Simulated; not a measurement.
**BPO4: one candidate structure**

Aim: relax BPO4 from this start, structure listed in a database for this formula (I-4, No. 82), and see where it ends.

Program: an electronic-structure code. Level of theory: DFT PBE, scalar-relativistic, plane waves, PAW. These are calculated values, not measurements.

**What is known from experiment.**

Boron phosphate, BPO₄: measured properties of the tetragonal I-4 phase

The cell of the cristobalite-type phase is well established. A reference work gives a = 4.3447 ± 0.0002 Å, c = 6.6415 ± 0.0005 Å and a volume of 125.37 ± 0.02 Å³ from powder X-ray refinement at 25 °C [2]. Boron phosphate can be prepared with B:P ratios away from one, so these compiled figures are not a test at the level of their last digits.

The E-symmetry phonons, polarized in the basal plane, were obtained at room temperature by fitting a dielectric function to the infrared reflectivity of a flux-grown single crystal. The TO/LO pairs are 7.2/7.4, 18.9/20.3, 28.2/30.5 and 32.8/37.0 THz [1]. Symmetry allows four optical E modes, so the set is complete. Damping is strongest for the highest mode, at about 2 THz [1].

The TO values can be compared directly with calculated transverse frequencies. The LO values need more care, because the fit adds the oscillators together, with each LO frequency setting the strength of its own term [1]. In such a sum they are not exactly the zeros of the full dielectric function. For the two highest modes the zeros differ from the listed values by roughly 1 THz, downward for E(3) and upward for E(4). Calculated longitudinal frequencies belong beside those zeros.

For ¹¹B, a compiled NMR coupling constant e²Qq of 0.0504 MHz is given at room temperature [4]. It is small, as expected for boron in a nearly regular oxygen tetrahedron, and therefore sensitive to slight changes in the oxygen positions.

The least reliable value is an older compiled a = 4.33 Å, from the residue of boron phosphide oxidised in air [3]. It lies about 0.015 Å below the refined value.

Sources

[1] "Breaking symmetry with light: photo-induced chirality in a non-chiral crystal" (2024, arXiv:2407.08491)
[2] a printed reference work, on thermal expansion of cristobalite-type aluminium gallium boron phosphates
[3] a printed reference work, on oxidation of boron, gallium and indium phosphides
[4] a printed reference work, on boron-11 nuclear quadrupole coupling constants in solids

This is context; the session makes no direct comparison.

## 1. Starting point

The structure is tetragonal, space group I-4 (No. 82). Conventional cell: a = 4.344 Å, b = 4.344 Å, c = 6.654 Å, α = 90.00°, β = 90.00°, γ = 90.00°. Around B (site symmetry -4) lie 4 O at 1.46 Å. P (site symmetry -4) is surrounded by 4 O at 1.53 Å. O (site symmetry 1) is surrounded by 1 B at 1.46 Å and 1 P at 1.53 Å.

Coordinates:

```xyz
6
Lattice="-2.1719 2.1719 3.3268 2.1719 -2.1719 3.3268 2.1719 2.1719 -3.3268" Properties=species:S:1:pos:R:3 pbc="T T T"
B     2.1719    0.0000    1.6634
P     0.0000    0.0000    0.0000
O     1.1213    0.6023    0.8429
O     0.6023    3.2225   -0.8429
O     1.0506    1.5696    4.1697
O     1.5696   -1.0506    2.4839
```

## 2. Probe: one point at the start

input.yaml reads:

```yaml
crystal:
  lattice:
    - [-2.171922172, 2.171922172, 3.3267978731]
    - [2.171922172, -2.171922172, 3.3267978731]
    - [2.171922172, 2.171922172, -3.3267978731]
  atoms:
    - { symbol: B, position: [0.25, 0.75, 0.5] }
    - { symbol: P, position: [0.0, 0.0, 0.0] }
    - { symbol: O, position: [0.26534441, 0.38482013, 0.39679595] }
    - { symbol: O, position: [0.61517987, 0.01197582, 0.88052428] }
    - { symbol: O, position: [0.98802418, 0.86854846, 0.60320405] }
    - { symbol: O, position: [0.13145154, 0.73465559, 0.11947572] }
basis:
  ecutwfc: 420
kpoints:
  mp_grid: { grid: [6, 6, 6] }
hamiltonian:
  xc: pbe
scf:
  occupations: { method: gaussian, width: 0.1 }
  lower_state_search: "off"
output:
  forces: true
  stress: true
  eigenvalues: true
```

Command:

```console
$ dft run input.yaml --threads 1 --pin off --max-ram 2560MiB --backend cpu --events-out ev --progress --plain --runs-dir out
```

Output:

```text
Warning: RAYON_NUM_THREADS=1 ignored (pool sized by the plan → 1); use --threads N
Engine: dft, aarch64-unknown-linux-gnu
Pseudopotentials: kind: paw
Pseudopotential: B, paw, valence charge 3, recommended cutoff 420 eV (normal), B.paw
Pseudopotential: P, paw, valence charge 5, recommended cutoff 420 eV (normal), P.paw
Pseudopotential: O, paw, valence charge 6, recommended cutoff 420 eV (normal), O.paw
Functional definition: PBE
  parameter kappa = 0.804
  parameter beta = 0.06672455060314922
  exchange = pbe_x(kappa = kappa, mu = beta*pi^2/3)
  correlation = pbe_c(beta = beta)
Crystal: 6 atoms, lattice volume = 62.773 Å³
Basis set: ecut = 420 eV, 1251 PW (Γ), exchange–correlation on 64×64×64 points (8 copies of the dense FFT grid, shifted against one another)
Bands: 22, of which v1, the nominal top of the filled ones, is band 16 counted from 1 (15 counted from 0)
Symmetry: 4 space group operations
Space group: I-4 (ITA 82), of the structure as read, at distance tolerance 4.0e-5 Å
k-points: 36 of 216 (time reversal used)
Non-local potential: B, projectors of the file, l = 0: 2, l = 1: 2, l = 2: 1
Non-local potential: P, projectors of the file, l = 0: 2, l = 1: 2, l = 2: 2
Non-local potential: O, projectors of the file, l = 0: 2, l = 1: 2, l = 2: 1
PAW form: soft (Blöchl's): semilocal exchange-correlation on the pseudo side does not see the compensation charge
PAW one-centre angular grid: B, 110 points (default); XC on 64 Gauss nodes
PAW one-centre angular grid: P, 110 points (default); XC on 64 Gauss nodes
PAW one-centre angular grid: O, 110 points (default); XC on 64 Gauss nodes
Initial density: superposition of atomic densities (neutral atoms: chi_scale 0, normalization atom), corrected by the library's trained network
Initial wavefunctions: pseudopotential atomic-orbital guess
Functional: x = pbe(κ = 0.804, μ = 0.2195149727645171), c = pbe(β = 0.06672455060314922)
SCF iter   1: F=—  HF=-3185.094138 eV  |F-HF|=—  |Δ(HF+E_count)|=         —  Δρ=1.71e-3  dr2=5.40e-4  ethr=1.77e-3  ⟨swp⟩=6.5  Hψ=4955  notcnv=0
preconditioner: auto → none  [insulator: Δε(μ)=7.621 eV  Ē_g=18.271 eV  σ=0.100 eV  W_gap=1.00  n_scr=14 (ndim 8)  ℏωp=26.5 eV  f_vac=0.131  D(μ)=0.00/eV (n_scr^D=0)  ε∞_Penn≈3.1]
SCF iter   2: F=—  HF=-3185.096760 eV  |F-HF|=—  |Δ(HF+E_count)|=   2.62e-3  Δρ=1.07e-3  dr2=3.78e-4  ethr=1.69e-6  ⟨swp⟩=3.0  Hψ=1900  notcnv=0
SCF iter   3: F=—  HF=-3185.097045 eV  |F-HF|=—  |Δ(HF+E_count)|=   2.85e-4  Δρ=5.04e-4  dr2=4.10e-5  ethr=1.18e-6  ⟨swp⟩=2.0  Hψ=1151  notcnv=0
automatic band count: iteration 3 solves 21 bands in place of 22: the levels show a gap, and the empty bands left out lie too high to hold charge; the band table lists the bands solved (type scf.n_extra_bands for more)
SCF iter   4: F=—  HF=-3185.097179 eV  |F-HF|=—  |Δ(HF+E_count)|=   1.35e-4  Δρ=1.98e-4  dr2=8.05e-6  ethr=1.28e-7  ⟨swp⟩=3.0  Hψ=1404  notcnv=0
SCF iter   5: F=—  HF=-3185.097207 eV  |F-HF|=—  |Δ(HF+E_count)|=   2.79e-5  Δρ=8.02e-5  dr2=3.14e-6  ethr=2.52e-8  ⟨swp⟩=2.1  Hψ=1205  notcnv=0
SCF iter   6: F=—  HF=-3185.097208 eV  |F-HF|=—  |Δ(HF+E_count)|=   7.16e-7  Δρ=2.08e-5  dr2=1.84e-7  ethr=9.82e-9  ⟨swp⟩=2.3  Hψ=1229  notcnv=0
SCF iter   7: F=-3185.097208 eV  HF=-3185.097208 eV  |F-HF|=4.92e-8  |Δ(HF+E_count)|=   3.03e-9  Δρ=1.00e-5  dr2=6.20e-8  ethr=3.13e-10  ⟨swp⟩=9.5  Hψ=3629  notcnv=0
SCF 1 converged in 7 iterations: F = -3185.097208 eV  dr2 = 6.20e-8
SCF converged after 7 iterations
Free energy (F): -3185.097208 eV
Harris-Foulkes:  -3185.097208 eV  (|F-HF|=4.92e-8)
Internal energy: -3185.097208 eV  (E = F + TS)
E sigma→0 (E₀):  -3185.097208 eV
Fermi energy:    6.732396 eV
--- Per-component energies (eV) ---
  E_band       = -141.593931
  E_kinetic    = 842.646400
  E_local      = -1992.429269  (includes V_loc(G=0)·N_el)
  E_nonlocal   = 234.458528
  E_hartree    = 705.072538
  E_xc         = -391.088843
  E_vxc        = -478.651386  (∫ρ·V_xc dr)
  E_paw        = -1284.112343  (= ΣΔE_a)
  E_vpaw       = -157.775261  (= ΣTr[D̂ρ^β])
  E_aug_tail   = 0.010224  (compensation charges beyond the density's cutoff)
  E_ewald      = -1299.654441
  E_smearing   = -0.000000  (= −TS)
  E_closure    = 0.000000  (closes the sum)
  Σ components = -3185.097208   (vs F -3185.097208, Δ=0.00e0)
--- Forces (eV/Å), atoms counted from 1 ---
  atom   1  B      0.00000000    -0.00000000     0.00000000
  atom   2  P     -0.00000000     0.00000000     0.00000000
  atom   3  O      0.45216116     0.39405350     0.32329478
  atom   4  O      0.39405350    -0.45216116    -0.32329478
  atom   5  O     -0.45216116    -0.39405350     0.32329478
  atom   6  O     -0.39405350     0.45216116    -0.32329478
  max |Σ_I F_I| component: 1.11e-16 eV/Å
--- Stress (GPa, compression-positive) ---
        7.711537      -0.000019       0.000000
        0.000019       7.711537       0.000000
        0.000000       0.000000       7.178268
  P = ⅓ Tr σ = 7.5338 GPa (75.338 kbar)
--- Band table (eV; the first three rows and the last of 36) ---
  k-point 0: bands = ["-18.2759", "-14.9157", "-14.9157", "-14.7113", "-7.8903", "-4.1185", "-4.1185", "-3.4715", "-0.3771", "0.6315", "1.3156", "1.7060", "1.7060", "1.8359", "2.7065", "2.7065", "10.5433", "11.5750", "13.8111", "13.8111", "15.1930"]
  k-point 1: bands = ["-18.1143", "-15.2037", "-14.9444", "-14.7575", "-7.5509", "-4.3894", "-3.8887", "-3.2276", "-0.5371", "0.7896", "1.1027", "1.4254", "1.6317", "1.8228", "2.7007", "2.7641", "11.2294", "11.9323", "13.4630", "13.7960", "15.0884"]
  k-point 2: bands = ["-17.6773", "-15.8585", "-14.9934", "-14.8656", "-6.7248", "-4.9419", "-3.3536", "-2.9030", "-0.7609", "0.3083", "0.7790", "0.9537", "1.6552", "2.2917", "2.6611", "2.8524", "12.3896", "12.5982", "12.9860", "14.0824", "15.0205"]
  k-point 35: bands = ["-17.3185", "-16.3058", "-15.0205", "-15.0205", "-5.4039", "-5.0608", "-3.1485", "-3.1485", "-0.1237", "0.2667", "0.5731", "0.5731", "0.7718", "0.9772", "2.9206", "2.9206", "12.6857", "12.6857", "13.0935", "13.1760", "15.9601"]
```

Run time: 5.3 s. Hardware: 1 thread of Arm Neoverse V1, shared host; peak memory 0.34 GiB.

From the probe: pressure 7.5 GPa, largest force 0.68 eV/Å, gap on this mesh 7.62 eV. Stress or forces are large, so a loose relaxation on a coarse mesh comes first.

[end of part 1 of 3]
